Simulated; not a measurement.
# Sn: band edges up the ladder, part 2 of 3

How do gap and band edges of Sn move from rung to rung, and at what price?

DFT PBEsol, scalar-relativistic, plane waves, PAW. Steps at another level of theory say so in their titles or inputs.

## Step 4: The run at PBE0

File input.yaml:

```yaml
crystal:
  lattice:
    - [0.0, 3.2703517029, 3.2703517029]
    - [3.2703517029, 0.0, 3.2703517029]
    - [3.2703517029, 3.2703517029, 0.0]
  atoms:
    - { symbol: Sn, position: [0.0, 0.0, 0.0] }
    - { symbol: Sn, position: [0.25, 0.25, 0.25] }
basis:
  ecutwfc: 420
kpoints:
  mp_grid: { grid: [4, 4, 4] }
  band_path:
    path:
      - [0.0, 0.0, 0.0]
      - [0.5, 0.0, 0.5]
      - [0.625, 0.25, 0.625]
      - [0.375, 0.375, 0.75]
      - [0.5, 0.5, 0.5]
      - [0.5, 0.25, 0.75]
      - [0.0, 0.0, -0.5]
    npoints: 1
hamiltonian:
  xc: pbe0
scf:
  occupations: { method: gaussian, width: 0.1 }
  n_extra_bands: 4
output:
  eigenvalues: true
```

Launch:

```sh
> dft run input.yaml --threads 2 --pin off --max-ram 5120MiB --backend cpu --events-out ev --progress --plain --runs-dir out
```

The program printed:

```text
Warning: RAYON_NUM_THREADS=2 ignored (pool sized by the plan → 2); use --threads N
scf.n_extra_bands = 4 over 14 filled bands (N_el = 28.0): the run solves 18 bands
Engine: dft, x86_64-unknown-linux-gnu
Pseudopotentials: kind: paw
Pseudopotential: Sn, paw, valence charge 14, recommended cutoff 420 eV (normal), Sn.paw
Functional definition: PBE0
  parameter a = 0.25
  parameter kappa = 0.804
  parameter beta = 0.06672455060314922
  exchange = (1 - a)*pbe_x(kappa = kappa, mu = beta*pi^2/3) + a*exact_x
  correlation = pbe_c(beta = beta)
Crystal: 2 atoms, lattice volume = 69.954 Å³
Basis set: ecut = 420 eV, 1363 PW (Γ)
Bands: 18, of which v1, the nominal top of the filled ones, is band 14 counted from 1 (13 counted from 0)
Symmetry: 48 space group operations
Space group: Fd-3m (ITA 227), of the structure as read, at distance tolerance 4.1e-5 Å
k-points: 8 of 64
Non-local potential: Sn, projectors of the file, l = 0: 2, l = 1: 2, l = 2: 2, l = 3: 2
PAW form: soft (Blöchl's): semilocal exchange-correlation on the pseudo side does not see the compensation charge
PAW frozen core: Sn, regenerated for the run's functional, and the local potential with it (the file was generated under x = pbe(κ = 0.804, μ = 0.2195149727645171), c = pbe(β = 0.06672455060314922))
PAW one-centre angular grid: Sn, 590 points (default); XC on 64 Gauss nodes
Initial density: superposition of atomic densities (neutral atoms: chi_scale 0, normalization atom), corrected by the library's trained network
Initial wavefunctions: pseudopotential atomic-orbital guess
Functional: x = pbe(κ = 0.804, μ = 0.2195149727645171), c = pbe(β = 0.06672455060314922), warm-up for x = 0.75 pbe(κ = 0.804, μ = 0.2195149727645171) + 0.25 exact, c = pbe(β = 0.06672455060314922)
SCF iter   1: F=—  HF=-12048.214605 eV  |F-HF|=—  |Δ(HF+E_count)|=         —  Δρ=7.12e-4  dr2=2.28e-4  ethr=1.77e-3  ⟨swp⟩=7.0  Hψ=613  notcnv=0
preconditioner: auto → none  [insulator: Δε(μ)=0.596 eV  Ē_g=20.024 eV  σ=0.100 eV  W_gap=0.52  n_scr=14 (ndim 8)  ℏωp=23.5 eV  f_vac=0.099  D(μ)=0.79/eV (n_scr^D=0)]
SCF iter   2: F=—  HF=-12048.215552 eV  |F-HF|=—  |Δ(HF+E_count)|=   9.47e-4  Δρ=2.75e-4  dr2=2.68e-5  ethr=8.16e-7  ⟨swp⟩=5.0  Hψ=565  notcnv=0
SCF iter   3: F=—  HF=-12048.215631 eV  |F-HF|=—  |Δ(HF+E_count)|=   7.85e-5  Δρ=9.90e-5  dr2=3.00e-6  ethr=9.56e-8  ⟨swp⟩=3.0  Hψ=292  notcnv=0
iter 4 solved again at ethr=1.06e-10 eV; its pass at ethr=1.07e-8 eV (dr2=2.98e-8 eV) is discarded
SCF iter   4: F=—  HF=-12048.215646 eV  |F-HF|=—  |Δ(HF+E_count)|=   1.52e-5  Δρ=9.69e-6  dr2=3.54e-8  ethr=1.06e-10  ⟨swp⟩=5.0  Hψ=819  notcnv=0
SCF iter   5: F=—  HF=-12048.215646 eV  |F-HF|=—  |Δ(HF+E_count)|=   3.82e-7  Δρ=1.75e-6  dr2=9.26e-10  ethr=1.06e-10  ⟨swp⟩=3.5  Hψ=296  notcnv=0
SCF iter   6: F=-12048.215646 eV  HF=-12048.215646 eV  |F-HF|=1.95e-10  |Δ(HF+E_count)|=   1.52e-8  Δρ=3.91e-7  dr2=6.96e-11  ethr=3.31e-12  ⟨swp⟩=5.0  Hψ=338  notcnv=0
SCF 1 converged in 6 iterations: F = -12048.215646 eV  dr2 = 6.96e-11
Initial density: handed on by an earlier stage of this run
Initial wavefunctions: those handed on with the density
Functional: x = 0.75 pbe(κ = 0.804, μ = 0.2195149727645171) + 0.25 exact, c = pbe(β = 0.06672455060314922)
Frozen-core exchange: fock
iter 1 solved again at ethr=2.63e-5 eV; its pass at ethr=1.00e-1 eV (dr2=7.35e-3 eV) is discarded
SCF iter   1: F=—  HF=-12054.995028 eV  |F-HF|=—  |Δ(HF+E_count)|=         —  Δρ=5.69e-3  dr2=3.01e-2  ethr=2.63e-5  ⟨swp⟩=5.4  Hψ=895  notcnv=0
preconditioner: auto → none  [insulator: Δε(μ)=0.154 eV  Ē_g=22.997 eV  σ=0.100 eV  W_gap=0.59  n_scr=14 (ndim 8)  ℏωp=23.5 eV  f_vac=0.104  D(μ)=0.63/eV (n_scr^D=0)]
SCF iter   2: F=—  HF=-12054.993201 eV  |F-HF|=—  |Δ(HF+E_count)|=   1.83e-3  Δρ=2.25e-3  dr2=2.22e-2  ethr=2.63e-5  ⟨swp⟩=2.0  Hψ=258  notcnv=0
[... 5 lines left out ...]
SCF 2 converged in 7 iterations: F = -12054.993136 eV  dr2 = 1.64e-9
hybrid outer 1: dexx = +2.564e-2 eV, tail = 4.46e-2 eV
Frozen-core exchange: fock
[... 1 line left out ...]
preconditioner: auto → none  [insulator: Δε(μ)=0.759 eV  Ē_g=22.983 eV  σ=0.100 eV  W_gap=0.67  n_scr=14 (ndim 8)  ℏωp=23.5 eV  f_vac=0.108  D(μ)=0.48/eV (n_scr^D=0)]
[... 1 line left out ...]
SCF 3 stopped early in 2 iterations: F = -12055.022954 eV  dr2 = 1.05e-4
hybrid outer 2: dexx = +4.741e-4 eV, tail = 2.24e-4 eV, Δε = 3.37e-1 eV (about 5.82e-2 eV left of the loop's levels)
Frozen-core exchange: fock
[... 1 line left out ...]
preconditioner: auto → none  [insulator: Δε(μ)=0.813 eV  Ē_g=22.984 eV  σ=0.100 eV  W_gap=0.67  n_scr=14 (ndim 8)  ℏωp=23.5 eV  f_vac=0.110  D(μ)=0.48/eV (n_scr^D=0)]
[... 2 lines left out ...]
eigensolver tolerance schedule: the retry pair's looser diagonalisation over-reported the residual by 0.15 of it (diagonalisation noise at 0.17 of the residual, at the tolerance the schedule requests for it); recorded, not acted on — ethr = c·dr2/N_el stays at c = 1.0e-1
[... 4 lines left out ...]
SCF 4 converged in 6 iterations: F = -12055.023512 eV  dr2 = 1.11e-8
hybrid outer 3: dexx = +1.906e-5 eV, tail = 9.31e-8 eV, Δε = 3.07e-2 eV (about 8.02e-4 eV left of the loop's levels)
Frozen-core exchange: fock
iter 1 solved again at ethr=9.70e-7 eV; its pass at ethr=1.00e-1 eV (dr2=2.71e-4 eV) is discarded
SCF iter   1: F=—  HF=-12055.022237 eV  |F-HF|=—  |Δ(HF+E_count)|=         —  Δρ=9.57e-4  dr2=3.10e-4  ethr=9.70e-7  ⟨swp⟩=3.5  Hψ=459  notcnv=0
preconditioner: auto → none  [insulator: Δε(μ)=0.384 eV  Ē_g=22.992 eV  σ=0.100 eV  W_gap=0.99  n_scr=14 (ndim 8)  ℏωp=23.5 eV  f_vac=0.110  D(μ)=0.01/eV (n_scr^D=0)]
SCF iter   2: F=—  HF=-12055.022161 eV  |F-HF|=—  |Δ(HF+E_count)|=   7.56e-5  Δρ=5.29e-4  dr2=8.52e-5  ethr=9.70e-7  ⟨swp⟩=2.0  Hψ=257  notcnv=0
iter 3 solved again at ethr=4.60e-9 eV; its pass at ethr=2.92e-7 eV (dr2=1.29e-6 eV) is discarded
SCF iter   3: F=—  HF=-12055.022153 eV  |F-HF|=—  |Δ(HF+E_count)|=   8.48e-6  Δρ=4.45e-5  dr2=3.21e-6  ethr=4.60e-9  ⟨swp⟩=4.0  Hψ=764  notcnv=0
eigensolver tolerance schedule: the retry pair's looser diagonalisation over-reported the residual by 1.12 of it (diagonalisation noise at 1.16 of the residual, at the tolerance the schedule requests for it); recorded, not acted on — ethr = c·dr2/N_el stays at c = 1.0e-1
SCF iter   4: F=—  HF=-12055.022170 eV  |F-HF|=—  |Δ(HF+E_count)|=   1.68e-5  Δρ=2.42e-5  dr2=4.50e-7  ethr=2.17e-9  ⟨swp⟩=4.4  Hψ=486  notcnv=0
SCF iter   5: F=-12055.022169 eV  HF=-12055.022169 eV  |F-HF|=1.36e-9  |Δ(HF+E_count)|=   5.93e-8  Δρ=2.76e-6  dr2=9.20e-8  ethr=1.15e-9  ⟨swp⟩=2.9  Hψ=277  notcnv=0
SCF 5 converged in 5 iterations: F = -12055.022169 eV  dr2 = 9.20e-8
hybrid outer 1: dexx = +2.030e-5 eV, tail = 2.46e-7 eV
Frozen-core exchange: fock
SCF iter   1: F=—  HF=-12055.022170 eV  |F-HF|=—  |Δ(HF+E_count)|=         —  Δρ=6.67e-6  dr2=2.29e-8  ethr=4.40e-9  ⟨swp⟩=4.9  Hψ=365  notcnv=0
preconditioner: auto → none  [insulator: Δε(μ)=0.383 eV  Ē_g=23.004 eV  σ=0.100 eV  W_gap=0.99  n_scr=14 (ndim 8)  ℏωp=23.5 eV  f_vac=0.110  D(μ)=0.02/eV (n_scr^D=0)]
iter 2 solved again at ethr=4.99e-12 eV; its pass at ethr=6.97e-11 eV (dr2=1.40e-9 eV) is discarded
SCF iter   2: F=-12055.022170 eV  HF=-12055.022170 eV  |F-HF|=3.27e-11  |Δ(HF+E_count)|=   3.12e-9  Δρ=1.57e-6  dr2=4.82e-9  ethr=4.99e-12  ⟨swp⟩=3.5  Hψ=620  notcnv=0
SCF 6 converged in 2 iterations: F = -12055.022170 eV  dr2 = 4.82e-9
hybrid outer 2: dexx = +1.812e-8 eV, tail = 1.02e-8 eV, Δε = 3.23e-4 eV (about 6.70e-5 eV left of the loop's levels)
exact exchange: an outer loop of this run ended on a state whose frontier levels can be filled otherwise, and a further loop was made from that state with electrons moved between them. It converged no lower than the two loops' stops tell apart, in 7 SCF iterations, so its state is not used
hybrid SCF converged: 3 outer / 15 inner (+6 warm-up), last move |dexx| = 1.91e-5 eV, tail = 9.31e-8 eV
Stability not checked: this state was not tested for a lower state beside it, because the functional holds exact exchange (a hybrid, or Hartree-Fock), whose exchange loop this test does not read (fock_operator; see scf.lower_state_search)
Free energy (F): -12055.023512 eV
Frozen-core exchange: fock
Harris-Foulkes:  -12055.023512 eV  (|F-HF|=2.61e-9)
Internal energy: -12055.021101 eV  (E = F + TS)
E sigma→0 (E₀):  -12055.022306 eV
Entropy (-TS):   -0.002410 eV (-1.205 meV/atom)
Fermi energy:    7.239813 eV
--- Per-component energies (eV) ---
  E_band       = -318.258167
  E_kinetic    = 373.759997
  E_local      = -2330.114168  (includes V_loc(G=0)·N_el)
  E_nonlocal   = -65.654460
  E_hartree    = 1339.783144
  E_xc         = -583.755310
  E_vxc        = -146.561926  (∫ρ·V_xc dr)
  E_exx        = -84.209635  (= α·E_x^exact, valence–valence)
  E_paw        = -8380.957983  (= ΣΔE_a)
  E_vpaw       = -660.833791  (= ΣTr[D̂ρ^β])
  E_aug_tail   = -0.000001  (compensation charges beyond the density's cutoff)
  E_ewald      = -2324.417352
  E_core_change = 0.544668  (= ΣΔE_core)
  E_smearing   = -0.002410  (= −TS)
  E_closure    = 0.000000  (closes the sum)
  Σ components = -12055.023512   (vs F -12055.023512, Δ=1.82e-12)
--- Band table (eV; the first three rows and the last of 8) ---
  k-point 0: bands = ["-16.8647", "-16.8647", "-16.8647", "-16.8071", "-16.8071", "-16.5059", "-16.5059", "-16.5059", "-16.4910", "-16.4910", "-4.6743", "6.8897", "7.2093", "7.2093", "7.2093", "10.3031", "10.3031", "10.3031"]
  k-point 1: bands = ["-16.8906", "-16.8906", "-16.8525", "-16.7675", "-16.7675", "-16.5452", "-16.5452", "-16.5204", "-16.4598", "-16.4598", "-4.0342", "2.6398", "6.2708", "6.2708", "8.3900", "11.2522", "11.2522", "12.7661"]
  k-point 2: bands = ["-16.9013", "-16.9013", "-16.8398", "-16.7472", "-16.7472", "-16.5591", "-16.5591", "-16.5357", "-16.4500", "-16.4500", "-2.8949", "0.0831", "5.7442", "5.7442", "8.0265", "11.4323", "11.4323", "13.9391"]
  k-point 7: bands = ["-16.9337", "-16.9337", "-16.7276", "-16.7276", "-16.6566", "-16.6566", "-16.6128", "-16.6128", "-16.4117", "-16.4117", "-1.2061", "-1.2061", "3.7011", "3.7011", "11.6986", "11.6986", "12.2272", "12.2272"]
Error: the pass "band path" is not served: it follows an SCF under a hybrid functional, so it would have to apply that functional's exchange operator directly, as a sum over orbital pairs, which on k-points of its own, be they those of the SCF's mesh, such a pass takes under an unscreened kernel only where the SCF fills whole bands under a gap, and this one does not: choose a screened hybrid (hamiltonian.xc: hse06, with scf.exx.singularity left out), or do without the pass (a density of states without output.dos.nscf_kmesh is summed over the SCF's own levels)
```

It took 11 s on 2 threads of Intel Xeon Platinum 8375C at 2.90GHz (Ice Lake), shared host; peak memory 0.86 GiB.

The program stopped on an error.

(Continued in part 3 of 3.)
